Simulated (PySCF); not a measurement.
**CH3F (fluoromethane) at 3 levels**

We compute a comparison of 3 runs (SVWN5/STO-6G, BCCD(T)/STO-6G, NEVPT2(2,2)/STO-6G) of CH3F (fluoromethane). 

The results are computed with PySCF 2.14.0.

8 further runs of the same task are left out: 1 that didn't finish, 7 set aside as unsound or not needed.

**Experimental background.**

The species is fluoromethane, a symmetric top of C₃ᵥ symmetry, and most of the values are compiled ones from reference works. The compiled geometry has a C–F bond of 1.383 Å, a C–H bond of 1.100 Å and an H–C–H angle of 110.6° [6]; a rounded C–F length of 139 pm is also tabulated [10]. Hard X-ray diffraction on the fluid near and above its critical point gave a C–F distance of 1.416 ± 0.008 Å, independent of density [9]. This distance, called an equilibrium one in the source, comes from a Debye-equation fit with a separate displacement parameter [9]. It exceeds the compiled 1.383 Å by 0.033 Å, about four times its stated uncertainty, and is unusually long for this molecule, so it is a poor reference for the free-molecule geometry. The rotational constant B, perpendicular to the symmetry axis, is 25536.12 MHz [8]. An older microwave value of 0.851204 cm⁻¹ [7] is about 0.07% lower on conversion; the former is preferred because it matches the well-established ground-state constant.

The C–F stretch ν₃ of the isolated monomer lies at 1048.6 cm⁻¹ in the infrared [13]. An older compiled value puts the CH₃ deformation ν₂ at 1468 cm⁻¹ [14], but this figure is closer to the degenerate deformation ν₅, which lies slightly above ν₂, so the assignment is doubtful. The electric dipole moment is given as 6.19 × 10⁻³⁰ C m [1], 1.85 D [2] and 1.858 D [3], which agree to within 0.01 D. The mean static polarisability, from the dielectric constant, is 3.30 × 10⁻⁴⁰ C² m² J⁻¹ [1].

Photoelectron spectroscopy gives an adiabatic ionisation energy of 12.54 eV and a vertical one of 13.05 eV for the 2e orbital [4]; another compilation has 12.47 eV for the first ionisation energy [5]. The vertical value is the one to set beside a calculation at the fixed geometry of the neutral molecule. Core-level binding energies from X-ray photoelectron spectroscopy are 293.6 ± 0.2 eV for C 1s and 692.4 ± 0.2 eV for F 1s [11]. The proton affinity is 598.9 kJ/mol [12], and the C–F bond strength, for dissociation into CH₃ and F, is 460 kJ/mol [10]. Relative to a static calculation, anharmonicity lowers the C–F stretch by roughly 20–30 cm⁻¹, zero-point energy lowers the bond strength by roughly 25 kJ/mol, and the dielectric polarisability includes a positive vibrational part beyond the electronic one.

The compiled ¹H NMR shifts of the methyl protons are 4.26 ppm [18], 4.3 ppm [17] and 4.5 ppm [16], and the geminal ²J(H–H) coupling is −9.6 Hz [15]; these are suited only to coarse comparison.

Sources

[1] a printed reference work, on molecular polarisabilities and hyperpolarisabilities of small molecules
[2] a printed reference work, on gas-phase electric dipole moments of small molecules
[3] a printed reference work, on permittivity and dipole moments of gases
[4] a printed reference work, on ionization energies of small gas-phase molecules
[5] a printed reference work, on gas-phase proton affinities and ionisation energies
[6] a printed reference work, on calculated and experimental geometries of small molecules
[7] a printed reference work, on microwave rotational spectroscopy of symmetric top molecules
[8] a printed reference work, on rotational energy levels of symmetric rotor molecules
[9] "The structure of fluid trifluoromethane and methylfluoride" (2000, arXiv:cond-mat/0006157)
[10] a printed reference work, on naming, properties and preparation of alkyl halides
[11] a printed reference work, on core-level binding energies of small gas molecules
[12] a printed reference work, on gas-phase proton affinities of small molecules
[13] a printed reference work, on infrared predissociation spectroscopy of size-selected molecular clusters
[14] a printed reference work, on photoelectron spectra of fluoromethanes and halogenated ethane
[15] a printed reference work, on geminal proton coupling constants in NMR spectroscopy
[16] a printed reference work, on proton NMR chemical shifts of organic groups
[17] a printed reference work, on proton NMR shifts, units and azeotrope tables
[18] a printed reference work, on proton NMR chemical shifts and substituent effects

The runs below aren't set against these values.

### 1 The molecule

CH3F has 5 atoms, charge 0, and is taken as a singlet. SMILES: `CF`. The shape is that of a PBE0-D4/def2-TZVP optimisation.

Bond lengths: C1–F2 1.376 Å, C1–H3 1.092 Å, C1–H4 1.092 Å, C1–H5 1.092 Å. Angles: F2–C1–H3 109.1°, F2–C1–H4 109.1°, F2–C1–H5 109.1°, H3–C1–H4 109.9°, H3–C1–H5 109.9°, H4–C1–H5 109.9°.

### 2 The energy at SVWN5/STO-6G (run 1)

calc.py

```python
# CF
from pyscf import gto, dft

mol = gto.M(
    atom=[
    ('C', (-0.050700, 0.032900, 0.007800)),
    ('F', (1.094100, -0.710500, -0.168600)),
    ('H', (-0.918700, -0.626900, -0.058000)),
    ('H', (-0.104800, 0.796000, -0.772000)),
    ('H', (-0.019800, 0.508500, 0.990700)),
],
    charge=0,
    spin=0,
    max_memory=1860,
    verbose=3,
    basis='sto-6g',
)

mf = dft.RKS(mol, xc='svwn')
mf.grids.level = 5
mf.conv_tol = 1e-10
mf.kernel()
if not mf.converged:
    mf = mf.newton().run(mf.mo_coeff, mf.mo_occ)

e_tot = mf.e_tot
print(f'total energy: {e_tot:.8f} hartree')
```

Run with:

```console
$ OMP_NUM_THREADS=1 python calc.py
```

What it wrote:

```text
converged SCF energy = -138.055789761292
total energy: -138.05578976 hartree
```

Wall time 1.9 s (1 thread of Arm Neoverse V1, shared host); peak memory 0.13 GiB.

### 3 The energy at BCCD(T)/STO-6G (run 2)

run.py

```python
from pyscf import gto, cc
from pyscf.cc.bccd import bccd_kernel_

system = gto.M(
    atom=[
    ('C', (-0.050700, 0.032900, 0.007800)),
    ('F', (1.094100, -0.710500, -0.168600)),
    ('H', (-0.918700, -0.626900, -0.058000)),
    ('H', (-0.104800, 0.796000, -0.772000)),
    ('H', (-0.019800, 0.508500, 0.990700)),
],
    charge=0,
    verbose=3,
    spin=0,
    max_memory=1860,
    basis='sto-6g',
)

hf = system.RHF()
hf.conv_tol = 1e-10
hf.kernel()
if not hf.converged:
    hf = hf.newton().run(hf.mo_coeff, hf.mo_occ)

mycc = cc.CCSD(hf, frozen=2).run()
mycc = bccd_kernel_(mycc, diis=True)
e_t = mycc.ccsd_t()
energy = mycc.e_tot + e_t
print(f'total energy: {energy:.8f} hartree')
```

Run with:

```console
$ OMP_NUM_THREADS=1 python run.py
```

What it wrote:

```text
converged SCF energy = -138.473140120428
E(CCSD) = -138.5675210100211  E_corr = -0.09438088959338928
BCCD loop starts.

******** <class 'pyscf.cc.ccsd.CCSD'> ********
CC2 = 0
CCSD nocc = 7, nmo = 11
frozen orbitals 2
max_cycle = 50
direct = 0
conv_tol = 1e-07
conv_tol_normt = 1e-05
diis_space = 6
diis_start_cycle = 0
diis_start_energy_diff = 1e+09
Init E_corr(CCSD) = -0.0941700634429663
cycle = 1  E_corr(CCSD) = -0.0959916712916604  dE = -0.00182160785  norm(t1,t2) = 0.021086
cycle = 2  E_corr(CCSD) = -0.0953908448041188  dE = 0.000600826488  norm(t1,t2) = 0.00352581
cycle = 3  E_corr(CCSD) = -0.0953845126946432  dE = 6.33210948e-06  norm(t1,t2) = 0.00173426
cycle = 4  E_corr(CCSD) = -0.0953120933996145  dE = 7.2419295e-05  norm(t1,t2) = 0.000572106
cycle = 5  E_corr(CCSD) = -0.095311434298069  dE = 6.59101545e-07  norm(t1,t2) = 9.36925e-05
cycle = 6  E_corr(CCSD) = -0.0953118635796041  dE = -4.29281535e-07  norm(t1,t2) = 3.49333e-05
cycle = 7  E_corr(CCSD) = -0.0953123054299718  dE = -4.41850368e-07  norm(t1,t2) = 6.47938e-06
cycle = 8  E_corr(CCSD) = -0.0953124705216768  dE = -1.65091705e-07  norm(t1,t2) = 1.47803e-06
cycle = 9  E_corr(CCSD) = -0.0953125214688318  dE = -5.0947155e-08  norm(t1,t2) = 3.7264e-07
CCSD converged
E(CCSD) = -138.5673409044043  E_corr = -0.09531252146883182
BCC iter:    0  E:    -138.567340904404  dE:    1.801e-04  |t1|:    2.763e-03

******** <class 'pyscf.cc.ccsd.CCSD'> ********
CC2 = 0
CCSD nocc = 7, nmo = 11
frozen orbitals 2
max_cycle = 50
direct = 0
conv_tol = 1e-07
conv_tol_normt = 1e-05
diis_space = 6
diis_start_cycle = 0
diis_start_energy_diff = 1e+09
Init E_corr(CCSD) = -0.0952089402862455
cycle = 1  E_corr(CCSD) = -0.0950475349319053  dE = 0.000161405354  norm(t1,t2) = 0.0024672
cycle = 2  E_corr(CCSD) = -0.0951031263678642  dE = -5.5591436e-05  norm(t1,t2) = 0.000395224
cycle = 3  E_corr(CCSD) = -0.0951080193158087  dE = -4.89294794e-06  norm(t1,t2) = 0.000147849
cycle = 4  E_corr(CCSD) = -0.0951141531216707  dE = -6.13380586e-06  norm(t1,t2) = 3.62061e-05
cycle = 5  E_corr(CCSD) = -0.0951147791419841  dE = -6.26020313e-07  norm(t1,t2) = 7.099e-06
cycle = 6  E_corr(CCSD) = -0.0951149497402875  dE = -1.70598303e-07  norm(t1,t2) = 2.01755e-06
cycle = 7  E_corr(CCSD) = -0.0951149908923399  dE = -4.11520525e-08  norm(t1,t2) = 4.26512e-07
CCSD converged
E(CCSD) = -138.5673573704968  E_corr = -0.09511499089233993
BCC iter:    1  E:    -138.567357370497  dE:   -1.647e-05  |t1|:    1.346e-04

******** <class 'pyscf.cc.ccsd.CCSD'> ********
CC2 = 0
CCSD nocc = 7, nmo = 11
frozen orbitals 2
max_cycle = 50
direct = 0
conv_tol = 1e-07
conv_tol_normt = 1e-05
diis_space = 6
diis_start_cycle = 0
diis_start_energy_diff = 1e+09
Init E_corr(CCSD) = -0.0951181180154698
cycle = 1  E_corr(CCSD) = -0.0951242219453186  dE = -6.10392985e-06  norm(t1,t2) = 0.000127614
cycle = 2  E_corr(CCSD) = -0.0951219336301093  dE = 2.28831521e-06  norm(t1,t2) = 1.45646e-05
cycle = 3  E_corr(CCSD) = -0.095121831491212  dE = 1.02138897e-07  norm(t1,t2) = 4.24931e-06
cycle = 4  E_corr(CCSD) = -0.0951216435640628  dE = 1.87927149e-07  norm(t1,t2) = 1.09556e-06
cycle = 5  E_corr(CCSD) = -0.0951216176246708  dE = 2.59393919e-08  norm(t1,t2) = 3.56325e-07
CCSD converged
E(CCSD) = -138.5673565039104  E_corr = -0.09512161762467085
BCC iter:    2  E:    -138.567356503910  dE:    8.666e-07  |t1|:    8.880e-06
CCSD(T) correction = -0.000949665259048106
total energy: -138.56830617 hartree
```

Run time: 1 s. Hardware: 1 thread of Arm Neoverse V1, shared host; peak memory 0.12 GiB.

### 4 A single-point energy at NEVPT2(2,2)/STO-6G (run 3)

geometry.xyz

```xyz
5

C     -0.050700     0.032900     0.007800
F      1.094100    -0.710500    -0.168600
H     -0.918700    -0.626900    -0.058000
H     -0.104800     0.796000    -0.772000
H     -0.019800     0.508500     0.990700
```

input.py

```python
import numpy
from pyscf import gto, scf, mp, mcscf, mrpt

mol = gto.M(
    atom='geometry.xyz',
    verbose=3,
    basis='sto-6g',
    spin=0,
    charge=0,
    max_memory=1860,
)

hf = mol.RHF()
hf.conv_tol = 1e-10
hf.kernel()
if not hf.converged:
    hf = hf.newton().run(hf.mo_coeff, hf.mo_occ)

pt = mp.MP2(scf.addons.convert_to_uhf(hf)).run()
noons, natorbs = mcscf.addons.make_natural_orbitals(pt)
print('natural occupations', numpy.round(noons[:40], 4))
cas = mcscf.CASSCF(hf, 2, 2)
cas.fix_spin_(ss=0.0)
cas.natorb = True
cas.kernel(natorbs)
e_pt2 = mrpt.NEVPT(cas).kernel()
energy = cas.e_tot + e_pt2
print(f'total energy: {energy:.8f} hartree')
```

Run with:

```console
$ OMP_NUM_THREADS=1 python input.py
```

What it wrote:

```text
converged SCF energy = -138.473140120428
E(UMP2) = -138.542145909319  E_corr = -0.0690057888916121
E(SCS-UMP2) = -138.551331398128  E_corr = -0.0781912777006843
natural occupations [2.     2.     1.9993 1.9984 1.9984 1.9915 1.9882 1.9882 1.9826 0.0189
 0.012  0.012  0.0105]
CASSCF energy = -138.497942970939
CASCI E = -138.497942970939  E(CI) = -2.02097986013652  S^2 = 0.0000000
Sr    (-1)',   E = -0.00000000000002
Si    (+1)',   E = -0.00000000000295
Sijrs (0)  ,   E = -0.03777616544648
Sijr  (+1) ,   E = -0.00157099344180
Srsi  (-1) ,   E = -0.00110453034683
Srs   (-2) ,   E = -0.00012387659482
Sij   (+2) ,   E = -0.00169828559975
Sir   (0)' ,   E = -0.00866075392228
Nevpt2 Energy = -0.050934605354941
total energy: -138.54887758 hartree
```

It took 0.97 s on 1 thread of Arm Neoverse V1, shared host; peak memory 0.12 GiB.

### 5 All runs side by side

```csv
run,level,integration grid,frozen core orbitals,energy (Eh),dipole moment (D) of the reference,HOMO energy (eV),LUMO energy (eV),wall time
1,SVWN5/STO-6G,5,–,-138.055790,0.93,-2.85,7.16,1.9 s
2,BCCD(T)/STO-6G,–,2,-138.568306,–,–,–,1 s
3,"NEVPT2(2,2)/STO-6G",–,–,-138.548878,1.23,-11.52,15.89,0.97 s
```

### 6 Results

```
                                    quantity          value
                         run 3: total energy  -138.54888 Eh
 run 3: dipole moment (Hartree–Fock density)         1.23 D
  run 3: HOMO energy (Hartree–Fock orbitals)      -11.52 eV
  run 3: LUMO energy (Hartree–Fock orbitals)       15.89 eV
run 3: HOMO–LUMO gap (Hartree–Fock orbitals)       27.41 eV
```

In words: In runs 1, 2, 3 the basis is minimal, so the values are rough. All runs together took 3.9 s, the longest 1.9 s.
